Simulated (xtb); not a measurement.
# C2H2Cl2 (trans-1,2-dichloroethylene) at GFN1-xTB

What is the vertical electron affinity of C2H2Cl2 (trans-1,2-dichloroethylene) at GFN1-xTB? 

Program for the calculation: xtb 6.7.1.

8 further runs of the same task are left out: 8 set aside as unsound or not needed.

**Experimental background.**

Q: How strongly does each isomer bind a positron?
A: Resonant annihilation in low-pressure gas gives binding energies of 66 ± 10 meV for the cis isomer and 14 ± 3 meV for the trans isomer [1]. The cis error bar is large because of additional uncertainties in the measurement [1].

Q: What is the dipole moment?
A: Reference works give 1.90 D [2] and 1.89 D [3] for the cis isomer. In the trans isomer the dipole vanishes by symmetry.

Q: What is the polarisability?
A: A reference work gives a mean electronic polarisability of 7.78 × 10⁻²⁴ cm³ [5]. This is an older value and not a fine test of a calculation.

Q: Where does ionisation begin?
A: Photoelectron spectra taken at 22.3 eV show signal from about 9.5 eV for both isomers, due to ionisation into the X state of the cation [4]. This onset lies below the vertical ionisation energy, which is what a calculation at the fixed neutral geometry gives.

Q: Where does the molecule absorb in the ultraviolet?
A: The broad absorption peaks near 190 nm (6.5 eV) for cis and near 200 nm (6.2 eV) for trans, as quoted from earlier work [4]. Its assignment to a π → π* transition draws on calculated excitation energies [4]. A band maximum is only an approximate measure of the vertical excitation energy.

Sources

[1] "Effect of chlorination on positron binding to hydrocarbons: experiment and theory" (2021, arXiv:2104.05338)
[2] a printed reference work, on selected electric dipole moments of small molecules
[3] a printed reference work, on dipole moments and molecular geometry
[4] "Ultrafast photochemical processes in 1,2-dichloroethene measured with a universal XUV probe" (2024, doi:10.1039/d4cp02952f)
[5] a printed reference work, on dielectric and polar properties of organic molecules

The runs below aren't set against these values.

## Step 1: Starting point

C2H2Cl2: 6 atoms, total charge 0, spin state singlet. SMILES: `Cl/C=C/Cl`. The shape is that of a PBE0-D4/def2-TZVP optimisation.

Bond lengths: Cl1–C2 1.714 Å, C2–C3 1.322 Å, C3–Cl4 1.714 Å, C2–H5 1.082 Å, C3–H6 1.082 Å. Angles: Cl1–C2–C3 121.7°, C2–C3–Cl4 121.7°, Cl1–C2–H5 114.9°, C3–C2–H5 123.4°, C2–C3–H6 123.4°, Cl4–C3–H6 114.9°.

## Step 2: Energy and gradient at GFN1-xTB

input.inp

```
$chrg 0
$spin 0
$end
```

struc.xyz

```xyz
6

Cl     1.72625    -0.26774     1.23011
C      0.61353    -0.23515    -0.07301
C     -0.61354     0.23514     0.07299
Cl    -1.72628     0.26774    -1.23008
H      0.99409    -0.62497    -1.00743
H     -0.99405     0.62496     1.00743
```

Command:

```bash
$ xtb struc.xyz --json --gfn 1 --grad --input input.inp > out.txt 2> xtb.err
```

The program printed:

```text
* xtb version 6.7.1
   ID    Z sym.   atoms
    1   17 Cl     1, 4
    2    6 C      2, 3
    3    1 H      5, 6

           -------------------------------------------------
          |                Calculation Setup                |
           -------------------------------------------------

          program call               : xtb struc.xyz --json --gfn 1 --grad --input input.inp
          coordinate file            : struc.xyz
          omp threads                :                     1

           -------------------------------------------------
          |                 G F N 1 - x T B                 |
           -------------------------------------------------

      * Hamiltonian:
        H0-scaling (s, p, d)           1.850000    2.250000    2.000000
        zeta-weighting                 0.000000
      * Dispersion:
        s8                             2.400000
        a1                             0.630000
        a2                             5.000000
        s9                             0.000000
      * Repulsion:
        kExp                           1.500000
        rExp                           1.000000
      * Coulomb:
        alpha                          2.000000
        third order                    atomic
        anisotropic                    false
      * Halogen bond correction:
        rad-scale                      1.300000
        damping                        0.440000

          ...................................................
          :                      SETUP                      :
          :.................................................:
          :  # basis functions                  32          :
          :  # atomic orbitals                  30          :
          :  # shells                           14          :
          :  # electrons                        24          :
          :  # halogen bonds                     0          :
          :  max. iterations                   250          :
          :  Hamiltonian                  GFN1-xTB          :
          :  restarted?                      false          :
          :  GBSA solvation                  false          :
          :  PC potential                    false          :
          :  electronic temp.          300.0000000     K    :
          :  accuracy                    1.0000000          :
          :  -> integral cutoff          0.2500000E+02      :
          :  -> integral neglect         0.1000000E-07      :
          :  -> SCF convergence          0.1000000E-05 Eh   :
          :  -> wf. convergence          0.2000000E-04 e    :
          :  Broyden damping             0.4000000          :
          :  net charge                          0          :
          :  unpaired electrons                  0          :
          ...................................................

 iter      E             dE          RMSdq      gap      omega  full diag
   1    -13.8631858 -0.138632E+02  0.751E+00    4.60       0.0  T
   2    -13.8736041 -0.104183E-01  0.459E+00    4.38       1.0  T
   3    -13.8737811 -0.176962E-03  0.379E-01    4.33       1.0  T
   4    -13.8739397 -0.158644E-03  0.537E-02    4.37       1.0  T
   5    -13.8739452 -0.543071E-05  0.106E-02    4.36       3.8  T
   6    -13.8739456 -0.391540E-06  0.745E-04    4.36      54.8  T
   7    -13.8739456 -0.206544E-09  0.130E-04    4.36     315.2  T
   8    -13.8739456 -0.316067E-10  0.123E-05    4.36    3327.0  T

   *** convergence criteria satisfied after 8 iterations ***

         #    Occupation            Energy/Eh            Energy/eV
      -------------------------------------------------------------
         1        2.0000           -0.9223489             -25.0984
       ...           ...                  ...                  ...
         6        2.0000           -0.5607101             -15.2577
         7        2.0000           -0.5283684             -14.3776
         8        2.0000           -0.5167357             -14.0611
         9        2.0000           -0.4905279             -13.3479
        10        2.0000           -0.4704192             -12.8008
        11        2.0000           -0.4614490             -12.5567
        12        2.0000           -0.4270801             -11.6214 (HOMO)
        13                         -0.2667389              -7.2583 (LUMO)
        14                         -0.2133617              -5.8059
        15                         -0.1700509              -4.6273
        16                         -0.1129085              -3.0724
        17                         -0.0905054              -2.4628
       ...                                ...                  ...
        30                          0.5929184              16.1341
      -------------------------------------------------------------
                  HL-Gap            0.1603412 Eh            4.3631 eV
             Fermi-level           -0.3469095 Eh           -9.4399 eV

 SCC (total)                   0 d,  0 h,  0 min,  0.010 sec
 SCC setup                      ...        0 min,  0.000 sec (  1.193%)
 Dispersion                     ...        0 min,  0.000 sec (  0.395%)
 classical contributions        ...        0 min,  0.000 sec (  0.191%)
 integral evaluation            ...        0 min,  0.002 sec ( 23.730%)
 iterations                     ...        0 min,  0.002 sec ( 24.569%)
 molecular gradient             ...        0 min,  0.005 sec ( 47.585%)
 printout                       ...        0 min,  0.000 sec (  2.080%)

         :::::::::::::::::::::::::::::::::::::::::::::::::::::
         ::                     SUMMARY                     ::
         :::::::::::::::::::::::::::::::::::::::::::::::::::::
         :: total energy             -13.772305831453 Eh    ::
         :: gradient norm              0.005210674388 Eh/a0 ::
         :: HOMO-LUMO gap              4.363106115234 eV    ::
         ::.................................................::
         :: SCC energy               -13.873945567097 Eh    ::
         :: -> electrostatic           0.003813897212 Eh    ::
         :: repulsion energy           0.103713064605 Eh    ::
         :: dispersion energy         -0.002073328961 Eh    ::
         :: halogen bond corr.         0.000000000000 Eh    ::
         :: add. restraining           0.000000000000 Eh    ::
         :: total charge               0.000000000000 e     ::
         :::::::::::::::::::::::::::::::::::::::::::::::::::::

           -------------------------------------------------
          |                Property Printout                |
           -------------------------------------------------

    * Orbital Energies and Occupations

         #    Occupation            Energy/Eh            Energy/eV
      -------------------------------------------------------------
         1        2.0000           -0.9223489             -25.0984
         2        2.0000           -0.9200332             -25.0354
         3        2.0000           -0.6769345             -18.4203
         4        2.0000           -0.6258112             -17.0292
         5        2.0000           -0.5791364             -15.7591
         6        2.0000           -0.5607101             -15.2577
         7        2.0000           -0.5283684             -14.3776
         8        2.0000           -0.5167357             -14.0611
         9        2.0000           -0.4905279             -13.3479
        10        2.0000           -0.4704192             -12.8008
        11        2.0000           -0.4614490             -12.5567
        12        2.0000           -0.4270801             -11.6214 (HOMO)
        13                         -0.2667389              -7.2583 (LUMO)
        14                         -0.2133617              -5.8059
        15                         -0.1700509              -4.6273
        16                         -0.1129085              -3.0724
        17                         -0.0905054              -2.4628
        18                         -0.0507069              -1.3798
        19                         -0.0499760              -1.3599
        20                         -0.0499720              -1.3598
        21                         -0.0492354              -1.3398
        22                         -0.0465557              -1.2668
        23                         -0.0393953              -1.0720
       ...                                ...                  ...
        30                          0.5929184              16.1341
      -------------------------------------------------------------
                  HL-Gap            0.1603412 Eh            4.3631 eV
             Fermi-level           -0.3469095 Eh           -9.4399 eV

  Mulliken/CM5 charges         n(s)   n(p)   n(d)
     1Cl   -0.09473 -0.09918   1.941  5.162 -0.008
     2C     0.05104 -0.00172   1.057  2.892  0.000
     3C     0.05104 -0.00172   1.057  2.892  0.000
     4Cl   -0.09471 -0.09917   1.941  5.162 -0.008
     5H     0.04368  0.10090   0.956  0.000  0.000
     6H     0.04368  0.10090   0.956  0.000  0.000

Wiberg/Mayer (AO) data.
largest (>0.10) Wiberg bond orders for each atom

 ---------------------------------------------------------------------------
     #   Z sym  total        # sym  WBO       # sym  WBO       # sym  WBO
 ---------------------------------------------------------------------------
     1  17 Cl   1.145 --     2 C    1.007
     2   6 C    3.943 --     3 C    1.882     1 Cl   1.007     5 H    0.977
     3   6 C    3.943 --     2 C    1.882     4 Cl   1.007     6 H    0.977
     4  17 Cl   1.145 --     3 C    1.007
     5   1 H    1.012 --     2 C    0.977
     6   1 H    1.012 --     3 C    0.977
 ---------------------------------------------------------------------------

Topologies differ in total number of bonds
Writing topology from bond orders to xtbtopo.mol

 dipole moment from electron density (au)
     X       Y       Z
  -0.0000   0.0000  -0.0000  total (Debye):    0.000

           -------------------------------------------------
          | TOTAL ENERGY              -13.772305831453 Eh   |
          | GRADIENT NORM               0.005210674388 Eh/α |
          | HOMO-LUMO GAP               4.363106115234 eV   |
           -------------------------------------------------

------------------------------------------------------------------------
------------------------------------------------------------------------
 total:
 * wall-time:     0 d,  0 h,  0 min,  0.021 sec
 *  cpu-time:     0 d,  0 h,  0 min,  0.021 sec
 * ratio c/w:     1.000 speedup
 SCF:
 * wall-time:     0 d,  0 h,  0 min,  0.010 sec
 *  cpu-time:     0 d,  0 h,  0 min,  0.010 sec
 * ratio c/w:     1.000 speedup
```

Standard error:

```text
normal termination of xtb
```

It took 0.052 s on 1 thread of AMD EPYC 7R43 (Zen 3), shared host.

(Continued in part 2 of 2.)
